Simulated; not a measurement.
# IF: one species, many methods

How much do the methods differ for IF? The plan is to run it at one geometry with functionals of several rungs and with coupled cluster, and see how far each lands from CCSD(T) at the basis-set limit for the atomisation energy.

Method: functionals in def2-TZVPP, the program's frozen cores in correlated methods; program: unnamed code, Gaussian basis.

Plan: LDA (SPW92), PBE-D4, revPBE-D4, BLYP-D4, r2SCAN-D4, B97M-V, PBE0-D4, B3LYP-D4, r2SCANh-D4, r2SCAN0-D4, HSE06-D4, BHLYP-D4, CAM-B3LYP-D4, LC-ωPBE, ωB97X-V, ωB97M-V, B2PLYP, PBE-QIDH; CCSD(T)/def2-SVP; CCSD(T)/def2-TZVPP; CCSD(T)/def2-QZVPP; extrapolation to the limit; RPA on PBE.

**1. Structure used throughout**

All runs share one geometry, relaxed beforehand with PBE0-D4 in a triple-zeta def2 set. I takes the def2 core potential; no spin-orbit term is included.

SMILES `FI`, 2 atoms, charge 0, spin multiplicity 1.

Atoms are counted from 1 here; the program's logs count them from 0.

Bond lengths: F1–I2 1.904 Å.

**2. LDA**

This LDA is Slater exchange with PW92 correlation.

in.yaml reads:

```yaml
crystal:
  periodic: [false, false, false]
  atoms:
    - {symbol: F, position_ang: [0.000000, -0.000000, 0.002677]}
    - {symbol: I, position_ang: [-0.000000, 0.000000, 1.907082]}
basis:
  gaussian: {orbitals: def2-TZVPP}
hamiltonian: {xc: lda}
output: {orbitals: {seedname: orbitals}}
```

Run with:

```
dft run in.yaml --threads 2 --pin off --events-out ev --progress --plain --max-ram 32768MiB --backend cpu
```

Further steps of the session: PBE-D4 (GGA); revPBE-D4 (GGA); BLYP-D4 (GGA); r2SCAN-D4 (meta-GGA); B97M-V (meta-GGA); B3LYP-D4 (hybrid); r2SCANh-D4 (hybrid); r2SCAN0-D4 (hybrid); HSE06-D4 (hybrid); BHLYP-D4 (hybrid); CAM-B3LYP-D4 (range-separated); LC-ωPBE (range-separated); ωB97X-V (range-separated); ωB97M-V (range-separated); B2PLYP (double hybrid); PBE-QIDH (double hybrid); CCSD(T) in def2-SVP; CCSD(T) in def2-TZVPP; CCSD(T) in def2-QZVPP; RPA on PBE orbitals.

Q: Predict the results of all the runs planned. Wanted: atomisation energy, CCSD(T)/CBS; farthest beyond LDA; mean size of error, GGA; mean size of error, meta-GGA; mean size of error, hybrid; mean size of error, range-separated; mean size of error, double hybrid; gap, smallest and largest; T1 diagnostic.

The runs gave:

| quantity | value |
| --- | --- |
| atomisation energy, CCSD(T)/CBS | 3.089 eV |
| functionals within 0.031 eV (1.0 %) | revPBE-D4 |
| farthest beyond LDA | BHLYP-D4 (-0.694 eV) |
| mean size of error, GGA | 0.132 eV |
| mean size of error, meta-GGA | 0.092 eV |
| mean size of error, hybrid | 0.349 eV |
| mean size of error, range-separated | 0.168 eV |
| mean size of error, double hybrid | 0.301 eV |
| gap, smallest and largest | 2.22 eV (LDA (SPW92)), 9.67 eV (LC-ωPBE) |
| T1 diagnostic | 0.0119 |
| triples share of the correlation energy | 2.4 % |

LDA overbinds by 1.112 eV (36 %). PBE-D4 misses by +0.252 eV. Double hybrids carry the basis error of their MP2 part in triple zeta, and no dispersion term here, so their miss is partly the set-up's. Taken by rung, meta-GGA functionals do best (0.092 eV on average) and hybrid ones worst beyond LDA (0.349 eV). The gap between the best rungs is small, so their order is not settled. The mean of the hybrids holds BHLYP, with half exact exchange. RPA and LDA stand outside this count. The reference freezes the cores and leaves out spin-orbit coupling and excitations past (T), and its outer-core shells are covered unevenly, so misses under about 0.031 eV can't be ranked. All levels share the lack of spin-orbit coupling, which lowers the free heavy atoms and so the true binding. Hartree-Fock recovers 25 % of the binding; the rest is correlation. CCSD(T) in def2-SVP is off by -0.877 eV, so the small basis spoils what the method gains. Orbital gaps span 2.2 to 9.7 eV; exact exchange widens them. Against the measured enthalpy of formation, CCSD(T)/CBS is off by -0.163 eV and PBE-D4 by -0.415 eV. Left out at every level are anharmonicity, which would lower the calculated values a little, and the spin-orbit lowering of the F, I atoms, which would raise them by several kJ/mol an atom or more for Cl, Br and I; core-valence correlation, missing in the reference, would lower it. Correlated methods include outer-core shells of I, which these sets cover unevenly.

**Sources of the measured values.**

Q: How long is the bond?
A: Microwave spectroscopy gives an equilibrium distance rₑ of 1.9097813 ± 0.0000038 Å, a compiled value [4] that compares directly with the minimum of a calculated potential curve. An older compiled length, 1.906 Å [5], is about 0.004 Å shorter and is best set aside.

Q: How strong is the bond?
A: Reference works give a dissociation energy of 66.2 kcal/mol [6] and an experimental bond energy of 67.0 kcal/mol [7]. The calculated well depth should lie higher than a dissociation energy from the ground vibrational level by the zero-point energy, roughly 0.9 kcal/mol. Leaving out spin-orbit coupling raises the calculated bond energy by a further 7 kcal/mol or so, mainly because the free iodine atom is then not stabilised.

Q: What is the enthalpy of formation?
A: For the gas formed from the elements, compiled values are −94.8 ± 3.8 kJ/mol at 298 K [2] and a standard value of −22.86 kcal/mol [1]; these agree within the stated uncertainty. At 0 K they are −92.9 ± 3.8 kJ/mol [2] and −22.192 ± 0.9 kcal/mol [3], which are nearly identical once converted.

Q: How much energy removes an electron?
A: The compiled first ionization energy is 10.62 eV, from experimental work of 1984 [2]. Spin-orbit splitting of the cation's ²Π ground state lowers the first threshold by roughly 0.3 eV relative to a calculation without it.

Sources

[1] a printed reference work, on standard formation enthalpies of inorganic substances
[2] a printed reference work, on gas-phase ionization energies and ion formation enthalpies
[3] a printed reference work, on enthalpies of formation of small gas molecules
[4] a printed reference work, on nuclear moments and diatomic microwave bond lengths
[5] a printed reference work, on bond force constants and lengths of diatomic molecules
[6] a printed reference work, on thermodynamic properties of gaseous interhalogen compounds
[7] a printed reference work, on polar covalence and bond energies of gaseous halides

From CRC Handbook of Chemistry and Physics, for the gas of FI at 298.15 K: enthalpy of formation -95.7 kJ/mol.

Run times: 23 of the runs behind this (inputs of 2 atoms) needed 0.51 to 11 s of wall time each (median 1.2 s), on 2 threads of AMD EPYC 7R13. For example: BLYP-D4/def2-TZVPP single point, 0.6 s; PBE0-D4/def2-TZVPP single point, 0.76 s; B3LYP-D4/def2-TZVPP single point, 1.1 s; r2SCANh-D4/def2-TZVPP single point, 1.2 s; wB97M-V/def2-TZVPP single point, 2.7 s; PBE0-D4/def2-TZVP vibrational analysis, 11 s. This isn't a like-for-like benchmark. The hosts were shared, and the program was a development build.
